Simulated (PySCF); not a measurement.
**NO2 (nitrogen dioxide): U-wB97X-V/STO-3G**

Aim: the vertical doublet–quartet gap of NO2 (nitrogen dioxide) at U-wB97X-V/STO-3G, from 2 runs. Input form: a Python script.

The results are computed with PySCF 2.14.0.

19 further runs of the same task are left out: 11 that didn't finish, 8 set aside as unsound or not needed.

**Experimental background.**

Nitrogen dioxide is a bent molecule. In the gas phase, a compiled structure gives an N–O bond length of 1.188 ± 0.005 Å and an O–N–O angle of 134.10 ± 0.25° [4].

Its compiled enthalpy of formation from the elements, for the ideal gas at 0 K, is 8.59 ± 0.2 kcal/mol [1]. At 298 K, reference works give 34.23 ± 0.5 kJ/mol [2] and 7.93 kcal/mol [3]. The second of these is about 33 kJ/mol, so the two differ by roughly 1 kJ/mol, more than the uncertainty attached to the first. The molar heat capacity of the gas at constant volume is listed as 6.9 cal/(mol K) at room temperature [8].

The first adiabatic ionisation energy is 9.586 ± 0.002 eV [6] and the electron affinity 2.273 eV [7], both compiled values. The gas-phase proton affinity is tabulated as 591.0 kJ/mol [5]. For the oxygen 1s level, a compilation of gas-phase photoelectron data gives a binding energy of 541.3 eV [11].

The permanent electric dipole moment is listed as 0.316 × 10⁻¹⁸ esu cm, and the mean polarisability volume as 30.2 × 10⁻²⁵ cm³ [9].

In the near infrared, the ν₁+3ν₃ combination band of the main isotopologue, ¹⁶O¹⁴N¹⁶O, is centred at 5984.7 cm⁻¹, a value quoted from earlier work [10]. The same band of ¹⁸O¹⁴N¹⁸O was first observed at 5854 cm⁻¹, with a Fourier-transform spectrometer coupled to an optical cavity that lengthens the absorption path [10]. That measurement was made at room temperature on a gas mixture at a total pressure of 8.2 mbar, prepared by oxygen exchange between NO₂ and H₂¹⁸O [10]. Replacing both oxygen atoms thus lowers the band centre by about 131 cm⁻¹. Because of anharmonicity, both centres lie below the corresponding sums of harmonic wavenumbers.

Sources

[1] a printed reference work, on enthalpies of formation of small gas molecules
[2] a printed reference work, on thermodynamic properties of minerals and nitrogen compounds
[3] a printed reference work, on thermochemical properties of nickel, niobium and nitrogen compounds
[4] a printed reference work, on bond lengths and angles of inorganic molecules
[5] a printed reference work, on gas-phase proton affinities and ionisation energies
[6] a printed reference work, on ionisation energies of gas-phase atoms and small molecules
[7] a printed reference work, on electron affinities and ionization of atoms and molecules
[8] a printed reference work, on kinetic theory and specific heats of gases
[9] a printed reference work, on physical properties of adsorbate gases and vapors
[10] "Experimental observation of the ν1+3ν3 combination bands of 16O14N18O and 18O14N18O in the near infrared spectral region" (2024, doi:10.1016/j.heliyon.2024.e24853)
[11] a printed reference work, on core-level binding energies from photoelectron spectroscopy

This is context; the session makes no direct comparison.

## 1. Starting point

NO2: 3 atoms, total charge 0, spin state doublet. SMILES: `[O]N=O`. Geometry: relaxed at GFN2-xTB.

Bond lengths: O1–N2 1.181 Å, N2–O3 1.181 Å. Angles: O1–N2–O3 137.9°.

## 2. The energy at U-wB97X-V/STO-3G

Input file start.xyz:

```xyz
3
NO2
O      0.201690    -1.092400    -0.004860
N     -0.247880    -0.008390    -0.136210
O      0.046180     1.100790     0.141070
```

Input file job.py:

```python
from pyscf import gto, dft

mol = gto.Mole()
mol.atom = 'start.xyz'
mol.basis = 'sto-3g'
mol.verbose = 3
mol.spin = 1
mol.max_memory = 1860
mol.build()

mf = dft.UKS(mol, xc='wb97x-v')
mf.conv_tol = 1e-10
mf.grids.level = 5
mf.nlcgrids.level = 1
mf.kernel()
if not mf.converged:
    mf = mf.newton().run(mf.mo_coeff, mf.mo_occ)

e_final = mf.e_tot
print('E = %.10f Eh' % e_final)
```

Launch:

```sh
$ OMP_NUM_THREADS=1 python job.py
```

Log:

```text
WARN: HOMO -0.093659927065582 >= LUMO -0.0936599270655818

converged SCF energy = -202.200640432868  <S^2> = 0.7520383  2S+1 = 2.0020373
E = -202.2006404329 Eh
```

Wall time 11 s (1 thread of Arm Neoverse V1, shared host); peak memory 0.18 GiB.

## 3. The quartet, same level

Input file mol.xyz:

```xyz
3

O      0.201690    -1.092400    -0.004860
N     -0.247880    -0.008390    -0.136210
O      0.046180     1.100790     0.141070
```

Input file run.py:

```python
from pyscf import gto, dft

mol = gto.M(
    atom='mol.xyz',
    charge=0,
    spin=3,
    basis='sto-3g',
    max_memory=1860,
    verbose=4,
)

calc0 = dft.UKS(mol)
calc0.xc = 'wb97x-v'
calc0.nlcgrids.level = 1
calc0.conv_tol = 1e-10
calc0.grids.level = 5
calc0.kernel()
if not calc0.converged:
    calc0 = calc0.newton().run(calc0.mo_coeff, calc0.mo_occ)

etot = calc0.e_tot
print(f'total energy: {etot:.8f} hartree')
```

Launch:

```sh
$ OMP_NUM_THREADS=1 python run.py
```

Log:

```text
PySCF version 2.14.0

[INPUT] num. atoms = 3
[INPUT] num. electrons = 23
[INPUT] charge = 0
[INPUT] spin (= nelec alpha-beta = 2S) = 3
[INPUT] symmetry False subgroup None
[INPUT] Mole.unit = angstrom
[INPUT] Symbol           X                Y                Z      unit          X                Y                Z       unit  Magmom
[INPUT]  1 O      0.201690000000  -1.092400000000  -0.004860000000 AA    0.381138862064  -2.064336818475  -0.009184068965 Bohr   0.0
[INPUT]  2 N     -0.247880000000  -0.008390000000  -0.136210000000 AA   -0.468425311757  -0.015854802185  -0.257399595427 Bohr   0.0
[INPUT]  3 O      0.046180000000   1.100790000000   0.141070000000 AA    0.087267552432   2.080191620660   0.266583664392 Bohr   0.0

nuclear repulsion = 65.5670012668303
number of shells = 9
number of NR pGTOs = 45
number of NR cGTOs = 15
basis = sto-3g
ecp = {}

[... 45 lines left out ...]
WARN: HOMO 0.0297045307904056 >= LUMO -0.34023026615636
[... 42 lines left out ...]
converged SCF energy = -202.050572927102  <S^2> = 3.7523409  2S+1 = 4.0011703
total energy: -202.05057293 hartree
```

It took 11 s on 1 thread of Arm Neoverse V1, shared host; peak memory 0.18 GiB.

## 4. Outcome

At U-wB97X-V/STO-3G:

| quantity | value |
| --- | --- |
| doublet: total energy | -202.20064 Eh |
| doublet: dipole moment | 0.05 D |
| doublet: HOMO energy (highest over α and β) | -6.51 eV |
| doublet: LUMO energy (lowest over α and β) | 3.12 eV |
| doublet: ⟨S²⟩ | 0.752 |
| quartet: total energy | -202.05057 Eh |
| quartet: dipole moment | 0.37 D |
| quartet: HOMO energy (highest over α and β) | -4.28 eV |
| quartet: LUMO energy (lowest over α and β) | -0.17 eV |
| quartet: ⟨S²⟩ | 3.752 |
| vertical energy of the quartet above the doublet | 4.084 eV |

**Reading.** At this shape the quartet lies 4.08 eV (94 kcal/mol) above the doublet. In a minimal basis such a difference can be off by several eV, whatever the method.
